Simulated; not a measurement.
# Fluorine (F₂): vertical ionisation energy

How much energy removes an electron from fluorine (F₂) at fixed geometry? The cation is run at each level and the neutral's energy taken from earlier runs.

The runs use an electronic-structure code, Gaussian basis; unrestricted cation, the program's frozen cores in correlated methods.

The runs, in order: UKS PBE-D4/def2-TZVPP; UKS r2SCAN-D4/def2-TZVPP; UKS PBE0-D4/def2-TZVPP; UKS B3LYP-D4/def2-TZVPP; UKS wB97X-V/def2-TZVPP; UKS wB97M-V/def2-TZVPP; UKS B2PLYP/def2-TZVPP; UHF-CCSD(T)/def2-TZVPP; UHF-CCSD(T)/def2-QZVPP; extrapolation to the limit; then −ε(HOMO) from the neutral's earlier runs with LDA (SPW92), PBE-D4, revPBE-D4, BLYP-D4, r2SCAN-D4, B97M-V, PBE0-D4, B3LYP-D4, r2SCANh-D4, r2SCAN0-D4, HSE06-D4, BHLYP-D4, CAM-B3LYP-D4, LC-ωPBE, ωB97X-V, ωB97M-V.

## Step 1: The relaxed structure

An earlier PBE0-D4 in a triple-zeta def2 set relaxation fixed the geometry.

SMILES `FF`, 2 atoms, charge 0, spin multiplicity 1.

Atoms are counted from 1 here; the program's logs count them from 0.

Bond lengths: F1–F2 1.376 Å.

## Step 2: Cation, UKS PBE-D4/def2-TZVPP

Contents of in.yaml:

```yaml
crystal:
  periodic: [false, false, false]
  atoms:
    - {symbol: F, position_ang: [-0.583942, 0.212406, -0.294954]}
    - {symbol: F, position_ang: [0.583942, -0.212406, 0.294954]}
basis:
  gaussian: {orbitals: def2-TZVPP}
total_charge: 1
magnetization: {spin_polarized: true, initial_magnetization: 1}
hamiltonian: {xc: pbe, dispersion: d4}
```

On the command line:

```sh
> dft run in.yaml --threads 2 --pin off --events-out ev --progress --plain --max-ram 32768MiB --backend cpu
```

After this run come: Cation, UKS r2SCAN-D4/def2-TZVPP; Cation, UKS PBE0-D4/def2-TZVPP; Cation, UKS B3LYP-D4/def2-TZVPP; Cation, UKS wB97X-V/def2-TZVPP; Cation, UKS wB97M-V/def2-TZVPP; Cation, UKS B2PLYP (frozen core)/def2-TZVPP; Cation, UHF-CCSD(T)/def2-TZVPP; Cation, UHF-CCSD(T)/def2-QZVPP.

Before running them: what should the planned runs give, taken together? Wanted: ionisation energy, CCSD(T)/def2-TZVPP; nearest functional by difference; nearest −ε(HOMO); −ε(HOMO) of PBE; T1 of the cation.

The runs gave:

```
                             quantity               value
ionisation energy, CCSD(T)/def2-TZVPP            15.62 eV
     nearest functional by difference  PBE0-D4 (+0.07 eV)
                     nearest −ε(HOMO)  LC-ωPBE (-1.17 eV)
                      −ε(HOMO) of PBE             9.18 eV
                     T1 of the cation               0.101
```

In words: By cation minus neutral, the functionals miss by 0.42 eV at most. The PBE orbital energy is 6.4 eV too small: a semilocal HOMO is no ionisation energy. Among orbital estimates LC-ωPBE comes nearest. Hartree-Fock falls 0.76 eV short, as the neutral has more correlation energy than the cation. The cation's T1 (from the report) is 0.101, above the customary mark of 0.045 for open shells, so the coupled-cluster value is less safe.

**Sources of the measured values.**

The values below, for gaseous F₂ in its electronic ground state, are compiled in reference works and serve as a guide rather than as fine tests. The bond dissociation energy is given as 37.8 kcal/mol at 298 K [1], 156 kJ/mol [3] and 1.66 eV [2]. The last exceeds the usual zero-kelvin value of 1.60 eV by about the zero-point energy. A static calculation without spin–orbit coupling gives a well deeper than the zero-kelvin dissociation energy by about 0.09 eV: some 0.06 eV is zero-point energy, and 0.03 eV comes from the spin–orbit lowering of the two separated atoms. The dissociation enthalpy at 298 K lies about 0.04 eV above the zero-kelvin value.

The equilibrium bond length is 1.4119 Å from Raman spectroscopy [4], also listed as 1.41 Å [2]. An old value of 1.435 Å [5] is too long. The rotational constant, 0.89 cm⁻¹ [9], agrees with the shorter distance; the longer one would give about 0.86 cm⁻¹.

For the stretching vibration, the harmonic constant is 916.6 cm⁻¹ [2], and this is the number to set beside a harmonic calculation. An older value of 892 cm⁻¹ [8] lies near the observed fundamental, which anharmonicity places some 20 cm⁻¹ below the harmonic constant.

The first ionisation energy is 15.686 eV [2] or, rounded, 15.7 eV [6]; an old value of 15.83 eV [7] is high against the usual 15.7 eV. The electron affinity is 2.96 eV [10], an older value slightly below the usual 3.0–3.1 eV. It is to be compared with a calculation in which the anion is relaxed to its own, much longer bond length. The polarizability volume is 1.3 Å³ [11], a rounded older value.

Sources

[1] a printed reference work, on bond dissociation energies of gaseous molecules
[2] a printed reference work, on atomic polarizabilities and spectroscopic constants of diatomic molecules
[3] a printed reference work, on preparation and properties of halogen fluorides
[4] a printed reference work, on bond lengths and angles of gas-phase inorganic molecules
[5] a printed reference work, on semiempirical orbital calculations compared with observed diatomic molecules
[6] a printed reference work, on Hartree-Fock wave functions of diatomic molecules
[7] a printed reference work, on ionisation energies of atoms and small molecules
[8] a printed reference work, on real-space finite-difference calculations of diatomic molecules
[9] a printed reference work, on rotational energy levels and spectroscopy of linear molecules
[10] a printed reference work, on molecular dipole moments, polarizabilities and electron affinities
[11] a printed reference work, on intermolecular forces, dipole moments and molecular polarizabilities

NIST CCCBDB values in ase.data.cccbdb_ip reports, for the gas of F2: ionisation energy 15.7 eV (vertical).

Run times: 27 of the runs behind this (inputs of 2 atoms) took 0.2 to 11 s of wall time each (median 0.45 s), on 2 threads (processor not recorded). Among them: BLYP-D4/def2-TZVPP single point, 0.2 s; CAM-B3LYP-D4/def2-TZVPP single point, 0.3 s; B3LYP-D4/def2-TZVPP, 0.45 s; LC-wPBE/def2-TZVPP single point, 0.55 s; r2SCAN-D4/def2-TZVPP, 0.8 s; CCSD(T)/def2-QZVPP, 11 s. This isn't a like-for-like benchmark. The program was a development build.
